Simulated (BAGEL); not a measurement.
# HO2 (hydroperoxy): UHF/6-31G(d) (density fitting with cc-pvqz-jkfit, spherical functions)

What is the vertical electron affinity of HO2 (hydroperoxy) at UHF/6-31G* (density fitting with cc-pvqz-jkfit, spherical functions)? 

Program for the calculation: BAGEL 1.2.2.

2 further runs of the same task are left out: 2 set aside as unsound or not needed. Runs told in other sessions of the task aren't counted.

**What is known from experiment.**

Laser magnetic resonance on the gaseous radical gives the rotational constants. An early determination, taken from a reference work, has A = 20.358 ± 0.003 cm⁻¹, B = 1.1179 ± 0.0008 cm⁻¹ and C = 1.0567 ± 0.0005 cm⁻¹ [3].

Matrix-isolation spectroscopy gives the vibrational fundamentals. A reference work lists the O–H stretch at 3414 cm⁻¹, the bend at 1389 cm⁻¹ and the O–O stretch at 1101 cm⁻¹ [8]. Infrared spectra of carbon-doped solid argon at 10 K, irradiated with vacuum-ultraviolet light, show a band at 1388.5 cm⁻¹ that is assigned to HOO and labelled ν₁ [7]. Its position is that of the bend, usually numbered ν₂. The O–H stretch needs the most care in a comparison: a harmonic calculation on the free molecule should lie higher by roughly 250 cm⁻¹, mostly through anharmonicity, with a matrix shift of some 20 cm⁻¹ included.

Electron spectroscopy of the gas gives a vertical ionisation energy of 11.5 eV for the outermost valence shell [1]. Another reference work gives a first ionisation energy of 11.35 ± 0.01 eV [2]. The lower figure is what would be expected of an adiabatic threshold, so the two need not conflict.

Thermochemical compilations give the enthalpy of formation of the gas from the elements. One evaluation has 15.2 kJ/mol at 0 K and 12.3 kJ/mol at 298 K [4]. An older 298 K value of 13.8 ± 3.3 kJ/mol [6] agrees with the latter within its uncertainty, whereas another old value, 22.2 ± 8 kJ/mol [5], is too high. Zero-point motion raises the 0 K enthalpy by roughly 15 kJ/mol over a purely electronic reaction energy, because the radical holds more zero-point energy than the H₂ and O₂ from which it is formed.

Sources

[1] a printed reference work, on molecular photoionization in astrophysics and aeronomy
[2] a printed reference work, on ionisation energies of gas-phase atoms and small molecules
[3] a printed reference work, on laser magnetic resonance spectra of gaseous free radicals
[4] a printed reference work, on gas-phase enthalpies of formation of atmospheric species
[5] a printed reference work, on heats of formation of free radicals
[6] a printed reference work, on standard thermodynamic properties of minerals and gases
[7] "Laboratory experiments on the low temperature formation of carbonaceous grains in the ISM" (2017, arXiv:1710.08445)
[8] a printed reference work, on vibrational frequencies of small inorganic molecules

The runs below aren't set against these values.

### Step 1. Starting point

HO2 has 3 atoms, charge 0, and is taken as a doublet. As SMILES, `[O]O`. The coordinates come from a PBE0-D4/def2-TZVP relaxation.

Bond lengths: O1–O2 1.309 Å, O2–H3 0.975 Å. Angles: O1–O2–H3 105.8°.

### Step 2. A single-point energy at UHF/6-31G(d) (density fitting with cc-pvqz-jkfit, spherical functions)

Contents of hf.json:

```json
{ "bagel" : [

{
  "title" : "molecule",
  "basis" : "6-31gs.json",
  "df_basis" : "cc-pvqz-jkfit",
  "angstrom" : "true",
  "geometry" : [
    { "atom" : "O", "xyz" : [      -0.355150,       0.941950,      -0.088650 ] },
    { "atom" : "O", "xyz" : [      -0.244540,      -0.359400,      -0.172440 ] },
    { "atom" : "H", "xyz" : [       0.599690,      -0.582550,       0.261090 ] }
  ]
},

{ "title" : "uhf", "nopen" : 1 },

{ "title" : "print", "file" : "orbitals.molden", "orbitals" : "true" }

]}
```

The basis set 6-31G* is read from a file made from the Basis Set Exchange's data (not shown).

On the command line:

```console
BAGEL_NUM_THREADS=1 BAGEL hf.json > hf.out
```

The log of the run:

```text
* using 1 threads per process

  ===============================================================
  ===============================================================

  *** Geometry ***

  { "atom" : "O", "xyz" : [     -0.671136,      1.780028,     -0.167524 ] },
  { "atom" : "O", "xyz" : [     -0.462114,     -0.679168,     -0.325864 ] },
  { "atom" : "H", "xyz" : [      1.133250,     -1.100860,      0.493389 ] },

  Number of auxiliary basis functions:      263

  Since a DF basis is specified, we compute 2- and 3-index integrals:
    o Being stored without compression. Storage requirement is 0.002 GB

  Number of basis functions:       30
  Number of electrons      :       17

    * METHOD: MOLECULE                             0.04

  *** Open-shell HF ***

  === Nuclear Repulsion ===
    32.5305569058

      * DIIS with orbital gradients will be used.

  === UHF iteration (6-31gs.json) ===
      0       -150.09560959          0.04842391           0.01
      1       -150.14895322          0.02050314           0.01
      2       -150.15850741          0.01183476           0.01
      3       -150.16282533          0.00534054           0.01
      4       -150.16466605          0.00355161           0.01
      5       -150.16675484          0.00198406           0.01
      6       -150.16755502          0.00032557           0.01
      7       -150.16758198          0.00012051           0.01
      8       -150.16759153          0.00008002           0.01
      9       -150.16759436          0.00001810           0.01
     10       -150.16759666          0.00000801           0.01
     11       -150.16759807          0.00000498           0.01
     12       -150.16759861          0.00000369           0.01
     13       -150.16759887          0.00000216           0.01
     14       -150.16759895          0.00000073           0.01
     15       -150.16759895          0.00000027           0.01
     16       -150.16759895          0.00000011           0.01
     17       -150.16759895          0.00000004           0.01
     18       -150.16759895          0.00000002           0.01
     19       -150.16759895          0.00000001           0.01
    * SCF iteration converged.

    * S^2 (UHF) is 0.7595

    * Permanent dipole moment:
           (   -0.682290,     0.348188,    -0.331821) a.u.

    * METHOD: UHF                                  0.17

    * METHOD: PRINT                                0.00

  ===============================================================
```

Run time: 0.34 s. Hardware: 1 thread of Arm Neoverse V1, shared host.

### Step 3. The singlet anion

Contents of job.json:

```json
{ "bagel": [

{
  "title": "molecule",
  "basis": "6-31gs.json",
  "df_basis": "cc-pvqz-jkfit",
  "angstrom": true,
  "geometry": [
    { "atom": "O", "xyz": [      -0.355150,       0.941950,      -0.088650 ] },
    { "atom": "O", "xyz": [      -0.244540,      -0.359400,      -0.172440 ] },
    { "atom": "H", "xyz": [       0.599690,      -0.582550,       0.261090 ] }
  ]
},

{
  "title": "hf",
  "charge": -1
},

{
  "title": "print",
  "file": "orbitals.molden",
  "orbitals": true
}

]}
```

The basis set 6-31G* is read from a file made from the Basis Set Exchange's data (not shown).

On the command line:

```console
BAGEL_NUM_THREADS=1 BAGEL job.json > job.out
```

The log of the run:

```text
* using 1 threads per process

  ===============================================================
  ===============================================================

  *** Geometry ***

  { "atom" : "O", "xyz" : [     -0.671136,      1.780028,     -0.167524 ] },
  { "atom" : "O", "xyz" : [     -0.462114,     -0.679168,     -0.325864 ] },
  { "atom" : "H", "xyz" : [      1.133250,     -1.100860,      0.493389 ] },

  Number of auxiliary basis functions:      263

  Since a DF basis is specified, we compute 2- and 3-index integrals:
    o Being stored without compression. Storage requirement is 0.002 GB

  Number of basis functions:       30
  Number of electrons      :       17

    * METHOD: MOLECULE                             0.04

  *** RHF ***

  === Nuclear Repulsion ===
    32.5305569058

      * DIIS with orbital gradients will be used.

  === RHF iteration (6-31gs.json) ===
      0       -149.92952520          0.04272387           0.00
      1       -150.06383773          0.02141235           0.00
      2       -150.10359200          0.00257906           0.00
      3       -150.10433131          0.00072506           0.00
      4       -150.10441376          0.00022788           0.00
      5       -150.10442088          0.00010403           0.00
      6       -150.10442203          0.00002659           0.00
      7       -150.10442213          0.00000533           0.00
      8       -150.10442214          0.00000210           0.00
      9       -150.10442214          0.00000074           0.00
     10       -150.10442214          0.00000016           0.00
     11       -150.10442214          0.00000006           0.00
     12       -150.10442214          0.00000002           0.00
     13       -150.10442214          0.00000001           0.00
     14       -150.10442214          0.00000000           0.00
    * SCF iteration converged.

    * Permanent dipole moment:
           (   -0.627560,     0.820362,    -0.249934) a.u.

    * METHOD: HF                                   0.08

    * METHOD: PRINT                                0.00

  ===============================================================
```

It took 0.24 s on 1 thread of Arm Neoverse V1, shared host.

### Step 4. Results

At UHF/6-31G* (density fitting with cc-pvqz-jkfit, spherical functions):

```
                                                            quantity          value
                                           doublet HO2: total energy  -150.16760 Eh
                                          doublet HO2: dipole moment         2.12 D
                                                   doublet HO2: ⟨S²⟩          0.759
                                         singlet anion: total energy  -150.10442 Eh
                                          singlet anion: HOMO energy       -0.46 eV
                                          singlet anion: LUMO energy       13.12 eV
singlet anion: HOMO–LUMO gap (to an unbound level, set by the basis)       13.58 eV
                   vertical electron affinity (to the singlet anion)      -1.719 eV
```

The anion lies 1.72 eV (40 kcal/mol) above the neutral: the electron isn't bound at this level, and such a value depends on the basis. Without diffuse functions anions come out too high. Hartree–Fock misses the correlation that binds many anions.
